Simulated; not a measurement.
# CH2N2 (SMILES N#CN), step by step

Wanted: a series of 28 runs (HF/STO-3G, UHF/STO-3G, HF/3-21G, UHF/3-21G, HF/6-31G*, UHF/6-31G*, B3LYP/6-31G*, UB3LYP/6-31G*, and more) of CH2N2. 

The calculation is run with an electronic-structure code.

**Experimental background.**

The gas-phase rotational constants are averages over the 0⁺ and 0⁻ substates of the NH₂ inversion, in Watson's S reduction, with uncertainties of one standard deviation. For the main isotopolog, a refit of earlier rotational and far-infrared lines gives A = 308298.054 ± 0.066, B = 10121.20526 ± 0.00019 and C = 9866.29177 ± 0.00019 MHz, quoted in [1]. Millimetre and submillimetre spectra at room temperature, on samples of natural isotopic composition, give B = 9845.1117 and C = 9604.1886 MHz for H₂¹⁵NCN, and B = 9794.5453 and C = 9555.5977 MHz for H₂NC¹⁵N, all to better than 0.001 MHz [1]. For H₂N¹³CN, where the fit includes earlier lines, B = 10117.0787 ± 0.0009 and C = 9862.3493 ± 0.0011 MHz [1]. Substitution at carbon thus lowers B by only about 4 MHz, against 276 MHz at the amino nitrogen and 327 MHz at the nitrile nitrogen, as expected for a carbon atom close to the centre of mass. A is much less tightly fixed in the ¹⁵N species, at 307820 ± 24 MHz for H₂¹⁵NCN and 308329 ± 24 MHz for H₂NC¹⁵N [1]; the latter agrees with the main isotopolog within about 1.3 standard deviations.

The 0⁺ to 0⁻ tunneling splitting of the main isotopolog is 1486004.28 ± 0.18 MHz, or roughly 50 cm⁻¹, from the same refit [1]. Fits of the rotational spectra give 1460174 ± 120 MHz for H₂¹⁵NCN, 1486116 ± 120 MHz for H₂NC¹⁵N and 1486522 ± 66 MHz for H₂N¹³CN [1]. Among these three heavy-atom substitutions, only that at the amino nitrogen, which takes part directly in the inversion, changes the splitting by more than one per cent. A compiled inversion barrier of 2.03 kcal/mol, from microwave spectroscopy [5], is an old, model-dependent value; later work puts the barrier lower, near 1.4 kcal/mol.

The dipole component along a is 4.25 ± 0.02 D in the 0⁺ state, and that in 0⁻ is equal to it within the uncertainty; a c-type transition moment of 0.91 ± 0.02 D connects the two states (earlier measurements quoted in [1]). A compiled total dipole moment is 4.27 D, with a lower accuracy grade [4].

Compiled values put the first ionisation energy at 10.4 eV [2] and the proton affinity at 805.6 kJ/mol [3]. The zero-point energy of the added bond makes the proton affinity smaller than the bare electronic energy difference, by roughly 30 kJ/mol.

Sources

[1] "Laboratory spectroscopic study of the $^{15}$N isotopomers of cyanamide, H$_2$NCN, and a search for them toward IRAS 16293$-$2422 B" (2019, arXiv:1901.00421)
[2] a printed reference work, on gas-phase proton affinities and ionisation energies
[3] a printed reference work, on gas-phase proton affinities of small molecules
[4] a printed reference work, on gas-phase electric dipole moments of small molecules
[5] a printed reference work, on pyramidal nitrogen inversion barriers and tunneling splittings

This is context; the session makes no direct comparison.

## Step 1: The structure to begin with

The species is CH2N2 (5 atoms), meant as a singlet with charge 0. As SMILES, `N#CN`. The shape is that of a PBE0-D4/def2-TZVP optimisation. The run starts from this shape.

Bond lengths: N1–C2 1.154 Å, C2–N3 1.335 Å, N3–H4 1.009 Å, N3–H5 1.009 Å. Angles: N1–C2–N3 177.4°, C2–N3–H4 115.2°, C2–N3–H5 115.2°, H4–N3–H5 113.6°.

## Step 2: A structure relaxation at HF/STO-3G (run 1)

Input file in.yaml:

```yaml
crystal:
  periodic: [false, false, false]
  atoms:
    - symbol: "N"
      position_ang: [0.447810, -1.270520, 1.345510]
    - symbol: C
      position_ang: [0.216740, -0.523780, 0.496350]
    - symbol: "N"
      position_ang: [-0.007960, 0.313840, -0.518670]
    - symbol: H
      position_ang: [-0.900000, 0.205110, -0.976640]
    - symbol: H
      position_ang: [0.243420, 1.275350, -0.346570]
basis:
  gaussian: {orbitals: STO-3G}
hamiltonian: {xc: hf}
relax: {f_tol: 0.002}
output: {orbitals: {seedname: orbitals}}
```

On the command line:

```console
$ dft run in.yaml --threads 1 --pin off --max-ram 3480MiB --events-out events.jsonl --progress --plain --runs-dir runs
```

Standard output:

```text
Warning: RAYON_NUM_THREADS=1 ignored (pool sized by the plan → 1); use --threads N
The last accepted step is kept in runs//last_step.txt (removed where the run ends without a failure and the disk answers)
[... 62 lines left out ...]
Total energy: -3972.80830125 eV, -145.9980122046 hartree
[... 5 lines left out ...]
Dipole moment:    -0.343758     0.545191    -0.302249 e Å
```

Wall time 1.1 s (1 thread of Intel Xeon 6975P-C (Granite Rapids), shared host); peak memory 0.11 GiB.

The path in brief:

```tsv
step	energy from the first frame kept (eV)	largest force (eV/Å)
1	0.0000	2.0871
2	-0.0777	0.8500
3	-0.1009	0.4056
4	-0.1108	0.5539
5	-0.1135	0.4698
6	-0.1140	0.0991
7	-0.1141	0.0135
8	-0.1141	0.0018
```

After the run. Bond lengths: N1–C2 1.157 Å, C2–N3 1.400 Å, N3–H4 1.031 Å, N3–H5 1.031 Å. Angles: N1–C2–N3 176.7°, C2–N3–H4 110.2°, C2–N3–H5 110.2°, H4–N3–H5 108.6°.

## Step 3: Vibrational wavenumbers at HF/STO-3G (run 2)

Input file in.yaml:

```yaml
basis:
  gaussian:
    orbitals: STO-3G
crystal:
  periodic: [false, false, false]
  atoms:
    - {symbol: N, position_ang: [0.434720, -1.273303, 1.373985]}
    - {symbol: C, position_ang: [0.231518, -0.541834, 0.500225]}
    - {symbol: "N", position_ang: [0.043570, 0.305764, -0.598470]}
    - {symbol: H, position_ang: [-0.922042, 0.223846, -0.950400]}
    - {symbol: H, position_ang: [0.212244, 1.285527, -0.325359]}
hamiltonian:
  xc: hf
phonons:
  temperatures: {t_min: 298.15, t_max: 298.15, t_step: 1}
```

On the command line:

```console
$ dft run in.yaml --threads 1 --pin off --max-ram 3480MiB --events-out events.jsonl --progress --plain --runs-dir runs
```

Standard output:

```text
Warning: RAYON_NUM_THREADS=1 ignored (pool sized by the plan → 1); use --threads N
[... 169 lines left out ...]
Total energy: -3972.80829542 eV, -145.9980119905 hartree
[... 5 lines left out ...]
Dipole moment:    -0.343758     0.545192    -0.302250 e Å
Vibrations: 459.13 506.42 848.21 1151.22 1438.30 1938.38 2746.25 3931.36 4114.65 cm⁻¹, zero-point energy 1.062168 eV
```

Run time: 2.4 s. Hardware: 1 thread of Intel Xeon 6975P-C (Granite Rapids), shared host.

## Step 4: The doublet cation: the energy at UHF/STO-3G (run 3)

Input file in.yaml:

```yaml
crystal:
  periodic: [false, false, false]
  atoms:
    - symbol: N
      position_ang: [0.434720, -1.273303, 1.373985]
    - symbol: C
      position_ang: [0.231518, -0.541834, 0.500225]
    - symbol: N
      position_ang: [0.043570, 0.305764, -0.598470]
    - symbol: H
      position_ang: [-0.922042, 0.223846, -0.950400]
    - symbol: H
      position_ang: [0.212244, 1.285527, -0.325359]
basis:
  gaussian: {orbitals: STO-3G}
total_charge: 1
magnetization: {spin_polarized: true, initial_magnetization: 1}
hamiltonian: {xc: hf}
```

On the command line:

```console
$ dft run in.yaml --threads 1 --pin off --max-ram 3480MiB --events-out events.jsonl --progress --plain --runs-dir runs
```

Standard output:

```text
Warning: RAYON_NUM_THREADS=1 ignored (pool sized by the plan → 1); use --threads N
Functional definition: HF
  name "HF"
  exchange = exact_x
  correlation = 0
231 factors; integrals over basis functions are off by at most 4.0e-5 eV
mean field evaluation 1: about -3961.1781 eV, gradient 2.1e1 eV
mean field evaluation 2: about -3961.2215 eV, gradient 2.1e1 eV
mean field evaluation 4: about -3964.3004 eV, gradient 2.8e0 eV
mean field evaluation 8: about -3964.6191 eV, gradient 5.7e-1 eV
mean field evaluation 16: about -3964.6541 eV, gradient 1.8e-5 eV
mean field -3964.65408123 eV, -145.6983501462 hartree, gradient 1.8e-5 eV, S^2 1.047322; 0 other end points of the search recorded, 0 dependent functions left out
reference -3964.65408123 eV, -145.6983501462 hartree; 11, 10 occupied and 6, 7 virtual orbitals, 231 factors
Total energy: -3964.65408123 eV, -145.6983501462 hartree
```

Wall time 0.08 s (1 thread of Intel Xeon 6975P-C (Granite Rapids), shared host).

Runs 4 to 27 aren't shown in full; the table further down has their settings and results.

## Step 5: The harmonic vibrations at BLYP/cc-pVTZ (run 28)

Input file molecule.yaml:

```yaml
crystal:
  periodic: [false, false, false]
  atoms:
    - {symbol: "N", position_ang: [0.452196, -1.283803, 1.360086]}
    - {symbol: C, position_ang: [0.216815, -0.527456, 0.502486]}
    - {symbol: "N", position_ang: [0.000731, 0.312861, -0.532765]}
    - {symbol: H, position_ang: [-0.907496, 0.213214, -0.980451]}
    - {symbol: H, position_ang: [0.237764, 1.285184, -0.349375]}
basis:
  gaussian:
    orbitals: cc-pVTZ
hamiltonian:
  xc: {name: BLYP}
phonons:
  temperatures: {t_min: 298.15, t_max: 298.15, t_step: 1}
```

On the command line:

```console
$ dft run molecule.yaml --threads 1 --pin off --max-ram 3480MiB --events-out events.jsonl --progress --plain --runs-dir runs
```

Standard output:

```text
Warning: RAYON_NUM_THREADS=1 ignored (pool sized by the plan → 1); use --threads N
[... 9 lines left out ...]
634 factors; their error is unknown
[... 25 lines left out ...]
634 factors; their error is unknown
[... 20 lines left out ...]
634 factors; their error is unknown
[... 20 lines left out ...]
634 factors; their error is unknown
[... 4 lines left out ...]
634 factors; their error is unknown
[... 4 lines left out ...]
634 factors; their error is unknown
[... 4 lines left out ...]
634 factors; their error is unknown
[... 4 lines left out ...]
634 factors; their error is unknown
[... 5 lines left out ...]
634 factors; their error is unknown
[... 4 lines left out ...]
634 factors; their error is unknown
[... 9 lines left out ...]
Dipole moment:    -0.332523     0.684638    -0.559499 e Å
Vibrations: 393.09 478.43 577.94 1052.47 1170.84 1592.51 2257.59 3434.15 3517.27 cm⁻¹, zero-point energy 0.897291 eV
```

Wall time 10 s (1 thread of Intel Xeon 6975P-C (Granite Rapids), shared host); peak memory 0.13 GiB.

## Step 6: The series

```tsv
run	level	task	walk f tol	partner	energy (Eh)	dipole moment (D)	wall time
1	HF/STO-3G	optimise	0.002	base	-145.998012	3.42	1.1 s
2	HF/STO-3G	frequencies	–	base	-145.998012	3.42	2.4 s
3	UHF/STO-3G	energy	–	cation	-145.698350	–	0.08 s
4	UHF/STO-3G	optimise	–	cation	-145.745459	–	3 s
5	HF/3-21G	optimise	0.002	base	-147.084636	4.69	1.7 s
6	HF/3-21G	frequencies	–	base	-147.084635	4.69	2 s
7	UHF/3-21G	energy	–	cation	-146.747145	–	0.14 s
8	UHF/3-21G	optimise	–	cation	-146.754015	–	1.4 s
9	HF/6-31G* (Cartesian functions)	optimise	0.002	base	-147.908659	4.59	2.5 s
10	HF/6-31G* (Cartesian functions)	frequencies	–	base	-147.908659	4.59	4.2 s
11	UHF/6-31G* (Cartesian functions)	energy	–	cation	-147.551980	–	0.24 s
12	UHF/6-31G* (Cartesian functions)	optimise	–	cation	-147.573206	–	2.5 s
13	B3LYP/6-31G* (Cartesian functions)	optimise	0.002	base	-148.780066	4.50	4.2 s
14	B3LYP/6-31G* (Cartesian functions)	frequencies	–	base	-148.780066	4.50	7.2 s
15	UB3LYP/6-31G* (Cartesian functions)	energy	–	cation	-148.393265	–	0.72 s
16	UB3LYP/6-31G* (Cartesian functions)	optimise	–	cation	-148.407935	–	6.6 s
17	PBE/def2-SVP	optimise	0.002	base	-148.500340	4.55	3.3 s
18	PBE/def2-SVP	frequencies	–	base	-148.500340	4.55	5.1 s
19	UPBE/def2-SVP	energy	–	cation	-148.118070	–	1.8 s
20	UPBE/def2-SVP	optimise	–	cation	-148.129669	–	6.6 s
21	MP2/6-31G* (Cartesian functions)	optimise	0.002	base	-148.350894	4.39	3.3 s
22	MP2/6-31G* (Cartesian functions)	frequencies	–	base	-148.350894	4.39	6.3 s
23	UMP2/6-31G* (Cartesian functions)	energy	–	cation	-147.941272	–	0.48 s
24	UMP2/6-31G* (Cartesian functions)	optimise	–	cation	-147.959009	–	4.8 s
25	wB97X-V/def2-TZVP	optimise	0.002	base	-148.796598	4.61	23 s
26	wB97X-V/def2-TZVP	frequencies	–	base	-148.796598	4.61	31 s
27	BLYP/cc-pVTZ	optimise	0.002	base	-148.808360	4.54	6.6 s
28	BLYP/cc-pVTZ	frequencies	–	base	-148.808360	4.54	10 s
```

## Step 7: Summary of results

```
                                                                             quantity          value
                                                   run 28, BLYP/cc-pVTZ: total energy  -148.80836 Eh
                                                  run 28, BLYP/cc-pVTZ: dipole moment         4.54 D
                                       run 28, BLYP/cc-pVTZ: largest force on an atom     0.001 eV/Å
                                     run 28, BLYP/cc-pVTZ: lowest harmonic wavenumber       393 cm⁻¹
                                    run 28, BLYP/cc-pVTZ: highest harmonic wavenumber      3517 cm⁻¹
                                              run 28, BLYP/cc-pVTZ: zero-point energy    86.6 kJ/mol
                        vertical ionisation energy (to the doublet cation), HF/STO-3G       8.154 eV
                        vertical ionisation energy (to the doublet cation), HF/6-31G*       9.706 eV
                     vertical ionisation energy (to the doublet cation), B3LYP/6-31G*      10.525 eV
                     vertical ionisation energy (to the doublet cation), PBE/def2-SVP      10.402 eV
   adiabatic ionisation energy (to the doublet cation, no zero-point term), HF/STO-3G       6.872 eV
    adiabatic ionisation energy (to the doublet cation, no zero-point term), HF/3-21G       8.997 eV
adiabatic ionisation energy (to the doublet cation, no zero-point term), B3LYP/6-31G*      10.126 eV
  adiabatic ionisation energy (to the doublet cation, no zero-point term), MP2/6-31G*      10.664 eV
```

At HF/STO-3G: the vertical ionisation energy comes to 8.15 eV (188 kcal/mol). Its partner is spin-contaminated (⟨S²⟩ = 1.05 against 0.75), so the difference is in doubt. In a minimal basis such a difference can be off by several eV, whatever the method. At HF/6-31G*: removing an electron at fixed nuclei costs 9.71 eV (224 kcal/mol). Its partner is spin-contaminated (⟨S²⟩ = 0.92 against 0.75), so the difference is in doubt. At B3LYP/6-31G*: the vertical ionisation energy comes to 10.53 eV (243 kcal/mol). Totals of different functionals can't be ranked against each other. In runs 1, 2, 3, 4 the basis is minimal, so the values are rough. Spin contamination of the reference: run 4 ⟨S²⟩ = 1.79, run 3 ⟨S²⟩ = 1.05, run 8 ⟨S²⟩ = 1.04, run 23 ⟨S²⟩ = 1.00, run 12 ⟨S²⟩ = 0.98, run 7 ⟨S²⟩ = 0.96 (the largest). Where it is this large, the reference is a mixture of spin states, and values that rest on it are in doubt. All runs together took 2.4 min, the longest 31 s.
